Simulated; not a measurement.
# RuN2 and its elements: formation energy from the elements, by script

Is RuN2 stable against its elements? Aim: a formation energy from the elements, for RuN2 and its elements, run from a script.

All numbers are computed with an electronic-structure code, driven from Python. Level of theory: DFT PBEsol, plane waves, PAW.

## (1) Starting point

RuN2 Pnnm: It takes space group Pnnm (No. 58, orthorhombic). The conventional cell has a = 4.113 Å, b = 4.931 Å, c = 2.717 Å, α = 90.00°, β = 90.00°, γ = 90.00°. Around Ru (site symmetry 2/m) lie 6 N at 2.08 to 2.12 Å. N (site symmetry m) has 1 N at 1.34 Å as nearest neighbours.

Ru P6_3/mmc: The structure is hexagonal, space group P6_3/mmc (No. 194). The conventional cell has a = 2.706 Å, b = 2.706 Å, c = 4.282 Å, α = 90.00°, β = 90.00°, γ = 120.00°. Around Ru (site symmetry -6m2) lie 12 Ru at 2.65 to 2.71 Å.

N in a box: It takes space group Pmmm (No. 47, orthorhombic). The conventional cell has a = 9.000 Å, b = 9.500 Å, c = 10.000 Å, α = 90.00°, β = 90.00°, γ = 90.00°. N (site symmetry mm2) has 1 N at 1.11 Å as nearest neighbours.

The script holds or builds the structure itself.

## (2) Script

Input file run2.py:

```python
from collections import Counter
import logging
import sys
import warnings

import dft as az
from ase import Atoms
import numpy as np

logging.basicConfig(stream=sys.stdout, format="%(levelname)s:%(name)s:%(message)s")
log = logging.getLogger("calc")
log.setLevel(logging.INFO)

GASES = {"N2"}


def ground_state(name, crystal):
    calc = (
        crystal.calculation()
        .functional("pbesol")
        .basis(19 * az.Ha)
        .kpoints(spacing=0.3)
        .occupations("fermi_dirac", width=0.02)
        .stress()
    )
    if name in GASES:
        return calc.kpoints(1, 1, 1).relax(force_tolerance=0.01).run(threads=1, pin="off")
    calc = calc.relax(force_tolerance=0.01, cell=True)
    return calc.run(threads=1, pin="off")


def counts(outcome):
    return Counter(site.symbol for site in outcome.lattice.sites)

def formation_energy(outcome, mu):
    n = counts(outcome)
    return (outcome.report["energy_sigma0_ev"] - sum(k * mu[element] for element, k in n.items())) / sum(n.values())


def volume_per_atom(outcome):
    return abs(np.linalg.det(outcome.lattice.cell_ang)) / len(outcome.lattice.sites)


def main() -> None:
    warnings.simplefilter("ignore", az.DeckWarning)

    phases = {}
    atoms = Atoms(
        ["Ru", "Ru", "N", "N", "N", "N"],
        scaled_positions=[
            [0.0, 0.0, 0.0],
            [0.5, 0.5, 0.5],
            [0.37939, 0.90884, 0.5],
            [0.12061, 0.40884, 0.0],
            [0.62061, 0.09116, 0.5],
            [0.87939, 0.59116, 0.0],
        ],
        cell=[
            [4.11322, 0.0, 0.0],
            [0.0, 4.9313, 0.0],
            [0.0, 0.0, 2.71709],
        ],
        pbc=True,
    )
    run2 = az.Crystal.from_ase(atoms)
    phases["RuN2"] = run2
    ru = (
        az.Lattice.from_parameters(2.7058, 2.7058, 4.2819, alpha=90, beta=90, gamma=120)
        .space_group(194)
        .atom("Ru", [1 / 3, 2 / 3, 0.25])
    )
    phases["Ru"] = ru
    n2 = (
        az.Lattice.orthorhombic(9.0, 9.5, 10.0)
        .space_group(47, hermann_mauguin="Pmmm")
        .atom("N", [0.5, 0.5, 0.4445])
    )
    phases["N2"] = n2

    done = {name: ground_state(name, crystal) for name, crystal in phases.items()}

    references = {"Ru": "Ru", "N": "N2"}
    mu = {element: done[name].report["energy_sigma0_ev"] / len(done[name].lattice.sites) for element, name in references.items()}

    target = done["RuN2"]
    heat = formation_energy(target, mu)
    for element, value in mu.items():
        log.info(f"mu({element}) = {value:.4f} eV from {references[element]}, {volume_per_atom(done[references[element]]):.2f} A^3/atom")
    log.info(f"formation energy of RuN2: {heat:.4f} eV/atom = {96.4853 * heat:.1f} kJ/mol of atoms")


if __name__ == "__main__":
    main()
```

## (3) The run

Started as:

```sh
> python run2.py
```

**Question.** Is RuN2 bound against its elements at this level, and by how much?

The runs gave:

```
                                quantity           value
                        formation energy  0.1795 eV/atom
                           runs compared               3
energy of RuN2 (run 1) from the elements    180 meV/atom
```

The formation energy is positive: at this level it would fall apart into its elements. The formation energy is +0.179 eV an atom (+17.3 kJ per mole of atoms), so RuN2 lies above the reference phases. A measured lattice constant a of Ru is 2.706 Å (quoted in “A solution for 4-propylguaiacol hydrodeoxygenation without ring saturation”, 2024, pmc:11283461); the calculated 2.687 Å misses it by -0.7 %. Against the measured lattice constant c of Ru, 4.28168 Å (293.15 K; a printed reference work, data compilation), the calculated 4.258 Å is off by -0.5 %. That is the cell relaxed with PBEsol, without thermal expansion or zero-point motion. In run 2, over 2 moves the cell shrank by 2.0 % in volume, and the space group stayed P6_3/mmc. Run 3: After 2 moves the largest shift is 0.005 Å. The start was already close to the minimum. What to keep in mind:
- The run is spin-unpolarised.
- For the metals among these cells the mesh is coarse, so their volumes and pressures are rough.
- The program warned that this SCF threshold is loose for forces or stresses.
- The compound is the structure given, not necessarily its lowest; energies are at zero temperature, with no correction for gases. A semilocal functional's error on such energies is often 0.05 to 0.1 eV an atom, and 0.1 to 0.3 eV against gases such as O2 or F2.

**Sources of the measured values.**

“A solution for 4-propylguaiacol hydrodeoxygenation without ring saturation”, 2024, pmc:11283461 quotes, for a bulk crystal of Ru: lattice constant a 2.706 Å.

A printed reference work, data compilation reports, for a bulk crystal of Ru at 293.15 K: lattice constant c 4.28168 Å.

Timing: 4 timed runs behind this (inputs of 2 to 6 atoms) needed 6.1 to 55 s of wall time each, on one thread of Arm Neoverse V1. The hosts were shared with other jobs. The program was a development build.
